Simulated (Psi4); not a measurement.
# CH3I (methyl iodide): MP2/def2-SVPD (core potential)

Aim: the vertical singlet–triplet gap of CH3I (methyl iodide) at MP2/def2-SVPD (core potential), from 2 runs. 

The results are computed with Psi4 1.11.

2 further runs of the same task are left out: 2 set aside as unsound or not needed.

**What is known from experiment.**

The most precise values here come from optical frequency comb Fourier transform spectroscopy of the vapour in a multipass cell at 296 K. A fit to the ν₄ band, the degenerate asymmetric C–H stretch, places its origin at 3060.07846 ± 0.00003 cm⁻¹ [1]. The hot band ν₃+ν₄−ν₃ has its origin at 3062.04686 ± 0.00005 cm⁻¹ [1]; it starts from a molecule already excited in ν₃, the C–I stretch, and so is not a fundamental. The same fits give A = 5.144014 ± 0.000002 and B = 0.25033919 ± 0.00000003 cm⁻¹ for the v₄ = 1 state, and A = 5.147074 ± 0.000009 and B = 0.24852518 ± 0.00000002 cm⁻¹ for v₃ = v₄ = 1 [1]. These are constants of vibrationally excited states; for the ground state, a reference work gives B₀ = 0.250217 cm⁻¹ [3], and the 7501.31 MHz of another [2] is the same value in other units. The symmetric stretch ν₁ is centred at 2971 cm⁻¹ in the comb spectrum [1], against a compiled 2953.2 cm⁻¹ [3]; Fermi resonance with 2ν₅, and the way it is allowed for, may explain the difference. The other compiled fundamentals are ν₂ = 1250.8, ν₃ = 533.2, ν₅ = 1438.2 and ν₆ = 882.7 cm⁻¹, with ν₄ at 3060.3 cm⁻¹ [3].

The remaining values are taken from reference works and are not offered as fine tests. The C–H bond length is listed as 1.100 ± 0.01 Å, a dated value that is probably too long, and the C–I length as 2.140 ± 0.005 Å, both from spectroscopy [4]; another reference work gives 2.132 Å for C–I [5]. The dipole moment is given as 1.62 D [7] and, in an older value, as 1.59 D [6]. An older mean polarisability is 7.29 × 10⁻²⁴ cm³ [13]. The first ionisation energy is listed as 9.538 eV [3], and photoelectron values are 9.54 eV (vertical, e orbital) and 9.55 eV (adiabatic, to the ²E₃/₂ cation) [8]; the order of the last two is not significant at this precision. The A–X absorption continuum peaks at 38600 cm⁻¹ [3]. The C–I bond strength is 239 kJ/mol [11], or about 2.5 eV, while an old thermochemical value of 2.33 eV [3] appears too low. Relative to a static calculation without spin–orbit coupling, the C–H stretching fundamentals lie roughly 4 % below the harmonic wavenumbers, and spin–orbit coupling lowers both the first ionisation energy and the C–I dissociation energy by roughly 0.3 eV, the latter being lowered by a further 0.2 eV or so by zero-point motion. The gas-phase enthalpy of formation is 14.4 kJ/mol [10] and the proton affinity 691.7 kJ/mol [9]. The ¹²⁷I quadrupole coupling constant in the gas is −1934 MHz, and −1929 MHz in the deuterated species [12].

Sources

[1] "Line Positions and Intensities of the {\nu}$_4$ Band of Methyl Iodide Using Mid-Infrared Optical Frequency Comb Fourier Transform Spectroscopy" (2020, arXiv:2007.03718)
[2] a printed reference work, on rotational energy levels of symmetric rotor molecules
[3] a printed reference work, on electronic states and constants of methyl halide molecules
[4] a printed reference work, on bond lengths and angles of small carbon compounds
[5] a printed reference work, on hydrolysis kinetics and structure of acyl halides
[6] a printed reference work, on direct reactions of metals with organic halides
[7] a printed reference work, on permittivity and dipole moments of gases
[8] a printed reference work, on ionization energies of small gas-phase molecules
[9] a printed reference work, on gas-phase proton affinities of small molecules
[10] a printed reference work, on standard thermodynamic properties of chemical substances
[11] a printed reference work, on naming, properties and preparation of alkyl halides
[12] a printed reference work, on iodine nuclear quadrupole resonance frequencies and coupling constants
[13] a printed reference work, on dielectric and polar properties of organic molecules

The runs below aren't set against these values.

### Step 1. The structure to begin with

CH3I: 5 atoms, total charge 0, spin state singlet. As SMILES, `CI`. The shape is that of a PBE0-D4/def2-TZVP optimisation.

Bond lengths: C1–I2 2.129 Å, C1–H3 1.086 Å, C1–H4 1.086 Å, C1–H5 1.086 Å. Angles: I2–C1–H3 107.7°, I2–C1–H4 107.7°, I2–C1–H5 107.7°, H3–C1–H4 111.2°, H3–C1–H5 111.2°, H4–C1–H5 111.2°.

### Step 2. A single-point energy at MP2/def2-SVPD (core potential)

File input.in:

```
memory 2200 mb

molecule m {
  C
  I 1 2.128963
  H 1 1.085552 2 107.69756
  H 1 1.085558 3 111.18526 2 -117.76762
  H 1 1.085549 3 111.18578 4 -124.46407
  symmetry c1
  no_reorient
  no_com
}

set globals {
  basis           def2-SVPD
  puream          true
  e_convergence   1e-09
  d_convergence   1e-08
  scf_type        pk
  num_frozen_docc 5
  mp2_type        conv
}

result = energy('mp2')
print_variables()
```

Started as:

```sh
psi4 input.in input.out -n 1
```

input.out:

```text
[...]
    !!!  WARNING: ECP capability is in beta. Please check occupations closely.  !!!
[...]
  Running in c1 symmetry.
[...]
  Nuclear repulsion =   61.822915282791776
[...]
  Multiplicity = 1
[...]
  Nalpha       = 17
  Nbeta        = 17
[...]
    Number of basis functions: 79
[...]
   @RHF iter   1:  -335.99544774197039   -2.52737e+00   8.01726e-03 ADIIS/DIIS
[...]
   @RHF iter  11:  -336.23593512925822   -1.70530e-12   2.44538e-09 DIIS
[...]
    Orbital Energies [Eh]
    ---------------------
    Doubly Occupied:
       1A    -11.291126     2A     -7.729749     3A     -5.586044
       4A     -5.574089     5A     -5.574089     6A     -2.281571
       7A     -2.276153     8A     -2.276153     9A     -2.263843
      10A     -2.263843    11A     -0.997361    12A     -0.838415
      13A     -0.607682    14A     -0.607679    15A     -0.467357
      16A     -0.361647    17A     -0.361647
[...]
  @RHF Final Energy:  -336.23593512925822
   => Energetics <=
    Nuclear Repulsion Energy =             61.8229152827917758
    One-Electron Energy =                -693.4008098977462851
    Two-Electron Energy =                 295.3419594856962931
    Total Energy =                       -336.2359351292582232
[...]
 Multipole Moments:
 ------------------------------------------------------------------------------------
     Multipole            Electronic (a.u.)      Nuclear  (a.u.)        Total (a.u.)
 ------------------------------------------------------------------------------------
 L = 1.  Multiply by 2.5417464519 to convert [e a0] to [Debye]
 Dipole X            :         -0.0000220            0.0000233            0.0000013
 Dipole Y            :          0.0000146           -0.0000163           -0.0000016
 Dipole Z            :         22.3805433          -23.1482175           -0.7676742
 Magnitude           :                                                    0.7676742
[...]
	SCS-MP2 Total Energy (a.u.)        :  -336.51609320131428
	SOS-MP2 Total Energy (a.u.)        :  -336.49210410140205
	SCSN-MP2 Total Energy (a.u.)       :  -336.36259757679477
[...]
	SOS-PI-MP2 Total Energy (a.u.)     :  -336.53479893009268
[...]
	MP2 Total Energy (a.u.)            :  -336.52137657244810
[...]
```

Wall time 2.6 s (1 thread of Intel Xeon 6975P-C (Granite Rapids), shared host); peak memory 0.35 GiB.

### Step 3. The triplet

File ch3i.xyz:

```xyz
5
CH3I
C     -0.044100    -0.162730     0.153180
I      0.368060     1.358130    -1.278460
H      0.760650    -0.889590     0.103440
H     -0.088230     0.307420     1.130650
H     -0.996380    -0.613220    -0.108810
```

File run.py:

```python
import psi4

psi4.set_memory(2200000000)
psi4.set_num_threads(1)
psi4.set_output_file('output.dat', False)

with open('ch3i.xyz') as f:
    atoms = ''.join(f.readlines()[2:])
molecule = psi4.geometry('0 3\n' + atoms + 'symmetry c1\nno_reorient\nno_com')

options = {'basis': 'def2-SVPD', 'reference': 'uhf', 'puream': True, 'e_convergence': 1e-09, 'd_convergence': 1e-08, 'scf_type': 'pk', 'num_frozen_docc': 5, 'mp2_type': 'conv', 'maxiter': 100}
psi4.set_options(options)

energy_value, wavefunction = psi4.energy("mp2", return_wfn=True)
print(f'total energy {energy_value:.8f} hartree = {energy_value * 27.211386:.5f} eV')
```

Started as:

```sh
python run.py
```

output.dat:

```text
[...]
    !!!  WARNING: ECP capability is in beta. Please check occupations closely.  !!!
[...]
  Running in c1 symmetry.
[...]
  Nuclear repulsion =   61.822912910671484
[...]
  Multiplicity = 3
[...]
  Nalpha       = 18
  Nbeta        = 16
[...]
    Number of basis functions: 79
[...]
   @UHF iter   1:  -335.84325772361603   -2.46243e+00   7.77487e-03 DIIS/ADIIS
[...]
   @UHF iter  18:  -336.07787338267934   -5.17275e-12   9.32048e-09 DIIS
[...]
   @S^2 Observed:                2.021023681E+00
[...]
    Orbital Energies [Eh]
    ---------------------
    Alpha Occupied:
       1A    -11.222654     2A     -7.784759     3A     -5.646903
       4A     -5.628902     5A     -5.622016     6A     -2.339274
       7A     -2.334031     8A     -2.328128     9A     -2.315861
      10A     -2.314394    11A     -1.024948    12A     -0.886676
      13A     -0.590029    14A     -0.580441    15A     -0.533004
      16A     -0.462539    17A     -0.407997    18A     -0.200337
    Alpha Virtual:
      19A      0.077541    20A      0.082391    21A      0.085431
      22A      0.089217    23A      0.156930    24A      0.167680
      25A      0.170912    26A      0.192787    27A      0.204859
[...]
  @UHF Final Energy:  -336.07787338267934
   => Energetics <=
    Nuclear Repulsion Energy =             61.8229129106714836
    One-Electron Energy =                -692.4729365395181730
    Two-Electron Energy =                 294.5721502461673822
    Total Energy =                       -336.0778733826793427
  UHF NO Occupations:
  HONO-2 :   16  A 1.9940858
  HONO-1 :   17  A 1.0000000
[...]
 Multipole Moments:
 ------------------------------------------------------------------------------------
     Multipole            Electronic (a.u.)      Nuclear  (a.u.)        Total (a.u.)
 ------------------------------------------------------------------------------------
 L = 1.  Multiply by 2.5417464519 to convert [e a0] to [Debye]
 Dipole X            :        -16.3315662           16.2760977           -0.0554684
 Dipole Y            :        -60.2647886           60.0582931           -0.2064956
 Dipole Z            :         56.7310148          -56.5352011            0.1958138
 Magnitude           :                                                    0.2899314
[...]
	SCS-MP2 Total Energy (a.u.)        :  -336.34125188396013
	SOS-MP2 Total Energy (a.u.)        :  -336.31808528552909
	SCSN-MP2 Total Energy (a.u.)       :  -336.20019302239530
[...]
	SOS-PI-MP2 Total Energy (a.u.)     :  -336.35812060267074
[...]
	MP2 Total Energy (a.u.)            :  -336.34754976368066
[...]
```

The script printed:

```text
total energy -336.34754976 hartree = -9152.48301 eV
```

Wall time 3.6 s (1 thread of Intel Xeon 6975P-C (Granite Rapids), shared host); peak memory 0.36 GiB.

### Step 4. Outcome

At MP2/def2-SVPD (core potential), 5 core orbitals frozen:

| quantity | value |
| --- | --- |
| singlet: total energy | -336.52138 Eh |
| singlet: HOMO energy (Hartree–Fock orbitals) | -9.84 eV |
| singlet: LUMO energy (Hartree–Fock orbitals) | 1.54 eV |
| singlet: HOMO–LUMO gap (Hartree–Fock orbitals) | 11.38 eV |
| singlet: correlation energy (5 core orbitals frozen) | -285.4 mEh |
| triplet: total energy | -336.34755 Eh |
| triplet: HOMO energy (Hartree–Fock orbitals) (highest over α and β) | -5.45 eV |
| triplet: LUMO energy (Hartree–Fock orbitals) (lowest over α and β) | -1.55 eV |
| triplet: correlation energy (5 core orbitals frozen) | -269.7 mEh |
| triplet: ⟨S²⟩ of the reference determinant | 2.021 |
| vertical energy of the triplet above the singlet | 4.730 eV |

What this shows: At this shape the triplet lies 4.73 eV (109 kcal/mol) above the singlet.
